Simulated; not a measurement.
**BeTe: what the functional changes**

How much do pressure and electronic structure of BeTe hang on the functional? The cell is held and solved under LDA, PBEsol, r²SCAN. Some runs scale the volume too.

Program: an electronic-structure code. Level of theory: DFT, scalar-relativistic, functionals as named in each step. These are calculated values, not measurements.

1 further run of the same task is left out (set aside as unsound or not needed).

**Experimental background.**

The cubic cell edge of zincblende BeTe is given as 5.627 Å, an experimental value quoted from earlier work [1], and as 5.626 Å in reference works [2, 3], one of which places it at room temperature [3]. Either serves to check a calculated lattice constant, though not at the level of the last digit. A compiled Be–Te bond length of 2.41 Å [4] is an old value, about 0.03 Å shorter than the cell edge implies, and the cell edge is the better reference.

Two experimental values of the absolute gap, 2.7 and 2.8 eV, are quoted from earlier work [1]. The gap is identified as indirect, with the conduction band minimum at X, on the strength of a band-structure calculation [1]. A calculation without spin-orbit coupling places the valence band maximum too low, and so overestimates this gap by roughly 0.3 eV relative to one that includes it.

Angle-resolved photoemission on a 100 nm film grown by molecular beam epitaxy on GaAs(100), with a Te-rich (2×1) surface, gives two energies relative to the valence band maximum. A peak near −1 eV is assigned, with the help of calculated spectra, to the split-off band close to Γ [1]; it approximates the spin-orbit splitting there. A non-dispersive peak at −5.5 eV is attributed to a high density of states near X in the lower valence bands [1], and is better compared with a density of states than with a single band energy.

Sources

[1] "The band structure of BeTe - a combined experimental and theoretical study" (1997, arXiv:cond-mat/9712266)
[2] a printed reference work, on cubic zinc sulfide structure type and related compounds
[3] a printed reference work, on general properties of tetrahedral semiconductors
[4] a printed reference work, on covalent radii and interatomic distances in crystals

This is context; the session makes no direct comparison.

### 1 The system as given

Symmetry: F-43m, No. 216, cubic system. The conventional cell has a = 5.665 Å, b = 5.665 Å, c = 5.665 Å, α = 90.00°, β = 90.00°, γ = 90.00°. Be (site symmetry -43m) is surrounded by 4 Te at 2.45 Å. Around Te (site symmetry -43m) lie 4 Be at 2.45 Å.

As a file:

```
CELL_PARAMETERS angstrom
0.00000 2.83227 2.83227
2.83227 0.00000 2.83227
2.83227 2.83227 0.00000
ATOMIC_POSITIONS crystal
Be 0.00000 0.00000 0.00000
Te 0.25000 0.25000 0.25000
```

Atoms are numbered in the order of the input: Be1, Te2.

### 2 LDA, LAPW

File input.yaml:

```yaml
crystal:
  lattice:
    - [0.0, 2.8322721284, 2.8322721284]
    - [2.8322721284, 0.0, 2.8322721284]
    - [2.8322721284, 2.8322721284, 0.0]
  atoms:
    - { symbol: Be, position: [0.0, 0.0, 0.0] }
    - { symbol: Te, position: [0.25, 0.25, 0.25] }
kpoints:
  mp_grid: { grid: [11, 11, 11] }
  band_path:
    path:
      - [0.0, 0.0, 0.0]
      - [-0.5, -0.5, 0.0]
      - [-0.375, -0.375, 0.25]
      - [-0.375, 0.0, 0.375]
      - [0.0, 0.0, 0.0]
      - [0.0, 0.0, 0.5]
      - [-0.5, -0.25, 0.25]
      - [-0.5, -0.5, 0.0]
    npoints: 5
scf:
  occupations: { method: fermi_dirac, width: 0.08 }
hamiltonian:
  xc: lda
  pseudopotentials: { kind: all_electron, lapw: { basis_error: 0.0005 } }
output:
  forces: true
  stress: true
  eigenvalues: true
```

What it wrote (excerpt; [...] marks lines left out):

```text
LAPW: plane waves up to 7.856 Å⁻¹, error target 5.0e-4 eV per atom; small_component_spin mean_spin; Be in spheres of 0.978 Å, 4 of its electrons in bands, Dirac shells []; Te in spheres of 1.474 Å, 24 of its electrons in bands, Dirac shells []
[...]
Pseudopotentials: kind: all_electron
Pseudopotential: Be, LAPW, valence charge 4, Koelling and Harmon's equation, gaussian nucleus
Pseudopotential: Te, LAPW, valence charge 24, Koelling and Harmon's equation, gaussian nucleus
Functional definition: SPW92
[...]
Crystal: 2 atoms, lattice volume = 45.440 Å³
Basis set: ecut = 235.1353049142788 eV, 339 PW (Γ), exchange–correlation at level 2
Bands: 18, of which v1, the nominal top of the filled ones, is band 14 counted from 1 (13 counted from 0)
Symmetry: 24 space group operations
Space group: F-43m (ITA 216), of the structure as read, at distance tolerance 3.6e-5 Å
k-points: 56 of 1331 (time reversal used)
[...]
SCF iter   1: F=—  HF=-185130.030628 eV  |F-HF|=—  |Δ(HF+E_count)|=         —  Δρ=2.54e-2  dr2=4.12e-1  ethr=1.47e-3  ⟨swp⟩=2.0  Hψ=7264  notcnv=0
[...]
the basis was enlarged: its passes take 100.0 KiB over the memory plan, 1 of 1 planned eigensolver slots
[...]
SCF iter   6: F=-185129.880621 eV  HF=-185129.880621 eV  |F-HF|=1.46e-8  |Δ(HF+E_count)|=   7.96e-7  Δρ=1.01e-5  dr2=2.75e-8  ethr=1.36e-8  ⟨swp⟩=2.0  Hψ=2800  notcnv=0
[...]
NSCF: frozen V_eff on 36 k-points
SCF converged after 6 iterations
Free energy (F): -185129.880621 eV
[...]
E sigma→0 (E₀):  -185129.880621 eV
Entropy (-TS):   -0.000000 eV (-0.000 meV/atom)
Fermi energy:    9.488826 eV
[...]
--- Forces (eV/Å), atoms counted from 1 ---
  atom   1  Be     0.00000000     0.00000000    -0.00000000
  atom   2  Te    -0.00000000    -0.00000000     0.00000000
[...]
--- Stress (GPa, compression-positive) ---
       -3.328694       0.000000      -0.000000
        0.000000      -3.328694       0.000000
       -0.000000       0.000000      -3.328694
  P = ⅓ Tr σ = -3.3287 GPa (-33.287 kbar)
--- Band table (eV; the first three rows and the last of 56) ---
  k-point 0: bands = ["-149.7277", "-99.9474", "-99.9474", "-99.9474", "-90.4583", "-27.5616", "-27.5616", "-27.5616", "-27.5477", "-27.5477", "-3.7276", "8.5080", "8.5080", "8.5080", "12.0742", "12.1386", "12.1386", "12.1386"]
[...]
```

Wall time 16 s (1 thread, shared host).

In short: pressure -3.33 GPa; gap 1.93 eV, indirect from Γ to X.

### 3 LDA, PAW

Edit input.yaml of step 2 so:

```diff
@@ -25,3 +25,3 @@
   xc: lda
-  pseudopotentials: { kind: all_electron, lapw: { basis_error: 0.0005 } }
+  pseudopotentials: { kind: paw }
 output:
@@ -30 +30,2 @@
   eigenvalues: true
+  efg: { contact_densities: true }
```

What it wrote (excerpt; [...] marks lines left out):

```text
Te: output.efg is read without spin–orbit coupling, which moves field gradients at and beside such atoms by some per cent and up to a factor of two; PAW files take it under magnetization.noncollinear and magnetization.spin_orbit
[...]
Pseudopotentials: kind: paw
Pseudopotential: Be, paw, valence charge 2, recommended cutoff 420 eV (normal)
Pseudopotential: Te, paw, valence charge 16, recommended cutoff 420 eV (normal)
[... 1 set-up line as earlier in the session ...]
[...]
Crystal: 2 atoms, lattice volume = 45.440 Å³
Basis set: ecut = 420 eV, 893 PW (Γ)
Bands: 13, of which v1, the nominal top of the filled ones, is band 9 counted from 1 (8 counted from 0)
[... 2 set-up lines as earlier in the session ...]
k-points: 56 of 1331 (time reversal used)
[...]
--- Forces (eV/Å), atoms counted from 1 ---
  atom   1  Be     0.00000000     0.00000000    -0.00000000
  atom   2  Te     0.00000000    -0.00000000     0.00000000
[...]
--- Stress (GPa, compression-positive) ---
       -3.337962       0.000000      -0.000000
        0.000000      -3.337962       0.000000
       -0.000000       0.000000      -3.337962
  P = ⅓ Tr σ = -3.3380 GPa (-33.380 kbar)
--- PAW observables at the nuclei: V_zz in 10²¹ V/m², potentials from the cell's mean, atoms counted from 1 ---
  atom   1  Be V_zz =    +0.000000   η = 0.0000   by run symmetry: forbidden
            electrostatic potential = -242.012407 V   contact ρ = 232.274398 e/Å³
  atom   2  Te V_zz =    -0.000000   η = 0.0000   by run symmetry: forbidden
            electrostatic potential = -8646.086711 V   contact ρ = 1462924.404879 e/Å³
--- Band table (eV; the first three rows and the last of 56) ---
  k-point 0: bands = ["-29.1752", "-29.1752", "-29.1752", "-29.1617", "-29.1617", "-5.3201", "6.9156", "6.9156", "6.9156", "10.4807", "10.5466", "10.5466", "10.5466"]
[...]
```

Wall time 5.9 s (1 thread, shared host).

In short: pressure -3.34 GPa; gap 1.93 eV, indirect from Γ to X.

### 4 PBEsol, LAPW

Edit input.yaml of step 3 so:

```diff
@@ -24,4 +24,4 @@
 hamiltonian:
-  xc: lda
-  pseudopotentials: { kind: paw }
+  xc: pbesol
+  pseudopotentials: { kind: all_electron, lapw: { basis_error: 0.0005 } }
 output:
@@ -30,2 +30 @@
   eigenvalues: true
-  efg: { contact_densities: true }
```

What it wrote (excerpt; [...] marks lines left out):

```text
LAPW: plane waves up to 7.846 Å⁻¹, error target 5.0e-4 eV per atom; small_component_spin mean_spin; Be in spheres of 0.978 Å, 4 of its electrons in bands, Dirac shells []; Te in spheres of 1.475 Å, 24 of its electrons in bands, Dirac shells []
[...]
[... 3 set-up lines as earlier in the session ...]
Functional definition: PBEsol
[...]
Crystal: 2 atoms, lattice volume = 45.440 Å³
Basis set: ecut = 234.54430752218065 eV, 339 PW (Γ), exchange–correlation at level 2
Bands: 18, of which v1, the nominal top of the filled ones, is band 14 counted from 1 (13 counted from 0)
[... 2 set-up lines as earlier in the session ...]
[...]
SCF iter   6: F=-185206.145109 eV  HF=-185206.145109 eV  |F-HF|=4.70e-8  |Δ(HF+E_count)|=   2.48e-6  Δρ=8.70e-6  dr2=2.34e-8  ethr=1.23e-8  ⟨swp⟩=2.7  Hψ=2853  notcnv=0
[...]
NSCF: frozen V_eff on 36 k-points
SCF converged after 6 iterations
Free energy (F): -185206.145109 eV
[...]
E sigma→0 (E₀):  -185206.145109 eV
Entropy (-TS):   -0.000000 eV (-0.000 meV/atom)
Fermi energy:    9.641381 eV
[...]
--- Forces (eV/Å), atoms counted from 1 ---
  atom   1  Be     0.00000000    -0.00000000    -0.00000000
  atom   2  Te    -0.00000000    -0.00000000     0.00000000
[...]
--- Stress (GPa, compression-positive) ---
       -1.808353       0.000000      -0.000000
        0.000000      -1.808353       0.000000
       -0.000000       0.000000      -1.808353
  P = ⅓ Tr σ = -1.8084 GPa (-18.084 kbar)
--- Band table (eV; the first three rows and the last of 56) ---
  k-point 0: bands = ["-149.8985", "-100.0035", "-100.0035", "-100.0035", "-90.9879", "-27.4645", "-27.4645", "-27.4645", "-27.4513", "-27.4513", "-3.5524", "8.6682", "8.6682", "8.6682", "12.2733", "12.3020", "12.3020", "12.3020"]
[...]
```

It took 16 s on 1 thread, shared host.

In short: pressure -1.81 GPa; gap 1.91 eV, indirect from Γ to X.

### 5 PBEsol, PAW

Edit input.yaml of step 4 so:

```diff
@@ -25,3 +25,3 @@
   xc: pbesol
-  pseudopotentials: { kind: all_electron, lapw: { basis_error: 0.0005 } }
+  pseudopotentials: { kind: paw }
 output:
@@ -30 +30,2 @@
   eigenvalues: true
+  efg: { contact_densities: true }
```

What it wrote (excerpt; [...] marks lines left out):

```text
Te: output.efg is read without spin–orbit coupling, which moves field gradients at and beside such atoms by some per cent and up to a factor of two; PAW files take it under magnetization.noncollinear and magnetization.spin_orbit
[...]
[... 4 set-up lines as earlier in the session ...]
[...]
Crystal: 2 atoms, lattice volume = 45.440 Å³
Basis set: ecut = 420 eV, 893 PW (Γ), exchange–correlation on 54×54×54 points (8 copies of the dense FFT grid, shifted against one another)
Bands: 13, of which v1, the nominal top of the filled ones, is band 9 counted from 1 (8 counted from 0)
[... 2 set-up lines as earlier in the session ...]
[...]
--- Forces (eV/Å), atoms counted from 1 ---
  atom   1  Be     0.00000000    -0.00000000    -0.00000000
  atom   2  Te     0.00000000     0.00000000    -0.00000000
[...]
--- Stress (GPa, compression-positive) ---
       -1.807876      -0.000000      -0.000000
       -0.000000      -1.807876       0.000000
       -0.000000       0.000000      -1.807876
  P = ⅓ Tr σ = -1.8079 GPa (-18.079 kbar)
--- PAW observables at the nuclei: V_zz in 10²¹ V/m², potentials from the cell's mean, atoms counted from 1 ---
  atom   1  Be V_zz =    -0.000000   η = 0.0000   by run symmetry: forbidden
            electrostatic potential = -241.920563 V   contact ρ = 235.701544 e/Å³
  atom   2  Te V_zz =    -0.000000   η = 0.0000   by run symmetry: forbidden
            electrostatic potential = -8646.078655 V   contact ρ = 1466619.768765 e/Å³
--- Band table (eV; the first three rows and the last of 56) ---
  k-point 0: bands = ["-29.0604", "-29.0604", "-29.0604", "-29.0474", "-29.0474", "-5.1419", "7.0791", "7.0791", "7.0791", "10.6828", "10.7127", "10.7127", "10.7127"]
[...]
```

It took 6 s on 1 thread, shared host.

This run gives: pressure -1.81 GPa; gap 1.91 eV, indirect from Γ to X.

[end of part 1 of 2]
